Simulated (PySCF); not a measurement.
**LiH (SMILES [LiH]): CISD/ccECP-cc-pVTZ (core potential)**

What is the energy change on altering one bond length of LiH at CISD/ccECP-cc-pVTZ (core potential)? The job is set up through a Python script.

The calculation is run with PySCF 2.14.0.

9 further runs of the same task are left out: 9 set aside as unsound or not needed.

**What is known from experiment.**

Lithium hydride, LiH, free molecule: measured properties

For the X ¹Σ⁺ ground state, reference works give an equilibrium bond length of 1.596 Å [7], with 1.59535 Å [9] and 1.60 Å [10] as further compiled values. The harmonic wavenumber ω_e is 1405.6 cm⁻¹ [7] or 1405.7 cm⁻¹ [6], and the rotational constant B_e is 7.514 cm⁻¹ [7]. Taken with the bond length, this B_e fits ⁷LiH. A rotational constant given simply as B, 7.51 cm⁻¹ [8], matches B_e and not the slightly smaller constant of the vibrational ground level.

The compiled dipole moments are 5.884 D [11], 5.88 D [10] and −5.882 D [12]. The last follows a convention in which a positive sign would put the negative charge on lithium [12], so its minus sign means Li⁺H⁻.

Three lines of the A ¹Σ⁺ – X ¹Σ⁺ system of ⁷LiH were measured by laser-induced fluorescence in a cold supersonic beam, with lithium supplied by laser ablation [5]. From v″ = 0 to v′ = 3, R(0) lies at 805798.1 GHz and R(1) at 805702.4 GHz; from v″ = 1 to v′ = 6, R(0) lies at 797837.6 GHz [5]. The wavemeter's absolute accuracy was ±0.6 GHz, and the frequencies agree with earlier tabulated ones or, for untabulated lines, with values from Dunham coefficients [5]. Each is a transition between single rovibrational levels, to be compared with a calculated level difference and not with a vertical excitation energy.

The compiled energy for dissociation into gaseous atoms is 56 kcal/mol at 0 K [3], and the bond enthalpy at 298 K is 56.91 ± 0.01 kcal/mol [1]. The zero-point energy, about 2 kcal/mol, has to be added to the 0 K value before it is compared with a calculated well depth. The standard enthalpy of formation of the gas is 139.2 kJ/mol [15], which is consistent with the 298 K bond enthalpy.

The compiled electron affinity is 0.342 ± 0.012 eV [4]. Two further compiled values belong to the deuterated molecule, LiD: a first ionization energy of 7.7 ± 0.1 eV [13], and a quadrupole coupling eqQ at the deuteron of 0.033 ± 0.001 MHz, from molecular beam resonance [14]. The isotope shift of the ionization energy is well below the quoted uncertainty.

One compiled dissociation energy, 2.43 eV, is labelled as a room-temperature value [2]. The label is doubtful, since the figure matches the 0 K energy and falls below the 298 K enthalpy.

Sources

[1] a printed reference work, on ionic radii and diatomic bond strengths tables
[2] a printed reference work, on covalent bonding in s-state diatomic molecules
[3] a printed reference work, on heats of formation and dissociation energies
[4] a printed reference work, on electron affinities of molecules and radicals
[5] "A supersonic beam of cold lithium hydride molecules" (2006, arXiv:physics/0612163)
[6] a printed reference work, on ab initio calculations of small molecule properties
[7] a printed reference work, on spectroscopic constants of diatomic molecules
[8] a printed reference work, on rotational energy levels and spectroscopy of linear molecules
[9] a printed reference work, on spectroscopic constants of diatomic molecules
[10] a printed reference work, on bond lengths and dipole moments of small molecules
[11] a printed reference work, on electric dipole moments of small molecules
[12] a printed reference work, on semiempirical orbital calculations compared with observed diatomic molecules
[13] a printed reference work, on gas-phase ionization energies and ion formation enthalpies
[14] a printed reference work, on hyperfine interactions from molecular beam resonance spectroscopy
[15] a printed reference work, on thermodynamic formation data for lead, lithium, magnesium compounds

This is context; the session makes no direct comparison.

## (1) The structure to begin with

LiH: 2 atoms, total charge 0, spin state singlet. As SMILES, `[LiH]`. Geometry: the measured bond length.

Bond lengths: Li1–H2 1.596 Å.

## (2) A single-point energy at CISD/ccECP-cc-pVTZ (core potential)

Contents of geometry.xyz:

```xyz
2
HLi
Li     0.000000     0.000000     0.000000
H      0.000000     0.000000     1.595700
```

Contents of calc.py:

```python
# HLi
from pyscf import gto, scf, ci

mol = gto.M(
    atom='geometry.xyz',
    verbose=3,
    ecp={'Li': 'ccecp', 'H': 'ccecp'},
    max_memory=1860,
    charge=0,
    basis='ccecp-cc-pvtz',
)

hf = scf.RHF(mol)
hf.conv_tol = 1e-10
hf.kernel()
if not hf.converged:
    hf = hf.newton().run(hf.mo_coeff, hf.mo_occ)

cisd = ci.CISD(hf)
cisd.kernel()
e_final = cisd.e_tot
print('E(%s) = %.9f' % ('CISD', e_final))
```

Run with:

```
OMP_NUM_THREADS=1 python calc.py
```

What it wrote:

```text
converged SCF energy = -0.747742309720803
E(RCISD) = -0.78387932462612  E_corr = -0.03613701490531702
E(CISD) = -0.783879325
```

Run time: 0.72 s. Hardware: 1 thread of Arm Neoverse V2, shared host; peak memory 0.12 GiB.

## (3) The distorted shape, same level

Contents of run.py:

```python
from pyscf import gto, scf, ci

molecule = gto.M(
    atom='''
Li     0.000000     0.000000    -3.618448
H      0.000000     0.000000     3.015436
''',
    max_memory=1860,
    ecp={'Li': 'ccecp', 'H': 'ccecp'},
    unit='bohr',
    spin=0,
    verbose=3,
    basis='ccecp-cc-pvtz',
)

hf = scf.RHF(molecule)
hf.conv_tol = 1e-10
hf.kernel()
if not hf.converged:
    hf = hf.newton().run(hf.mo_coeff, hf.mo_occ)

cisd = ci.CISD(hf)
cisd.kernel()
etot = cisd.e_tot
print('E = %.10f Eh' % etot)
```

Run with:

```
OMP_NUM_THREADS=1 python run.py
```

What it wrote:

```text
converged SCF energy = -0.655603996669049
E(RCISD) = -0.7092815540587359  E_corr = -0.05367755738968673
E = -0.7092815541 Eh
```

It took 0.78 s on 1 thread of Arm Neoverse V2, shared host; peak memory 0.12 GiB.

## (4) Outcome

Level: CISD/ccECP-cc-pVTZ (core potential).

```
                                                          quantity        value
                                         first shape: total energy  -0.78388 Eh
                 first shape: dipole moment (Hartree–Fock density)       6.04 D
                  first shape: HOMO energy (Hartree–Fock orbitals)     -8.19 eV
                  first shape: LUMO energy (Hartree–Fock orbitals)     -0.02 eV
                first shape: HOMO–LUMO gap (Hartree–Fock orbitals)      8.17 eV
                                   first shape: correlation energy    -36.1 mEh
                                     distorted shape: total energy  -0.70928 Eh
             distorted shape: dipole moment (Hartree–Fock density)      11.52 D
              distorted shape: HOMO energy (Hartree–Fock orbitals)     -5.89 eV
              distorted shape: LUMO energy (Hartree–Fock orbitals)     -1.18 eV
            distorted shape: HOMO–LUMO gap (Hartree–Fock orbitals)      4.71 eV
                               distorted shape: correlation energy    -53.7 mEh
energy change with the Li1–H2 bond stretched from 1.596 to 3.510 Å     2.030 eV
```

In words: With the Li1–H2 bond stretched from 1.596 to 3.510 Å the energy rises by 2.03 eV (47 kcal/mol). The first shape isn't relaxed at this level, so the change isn't measured from a minimum. 
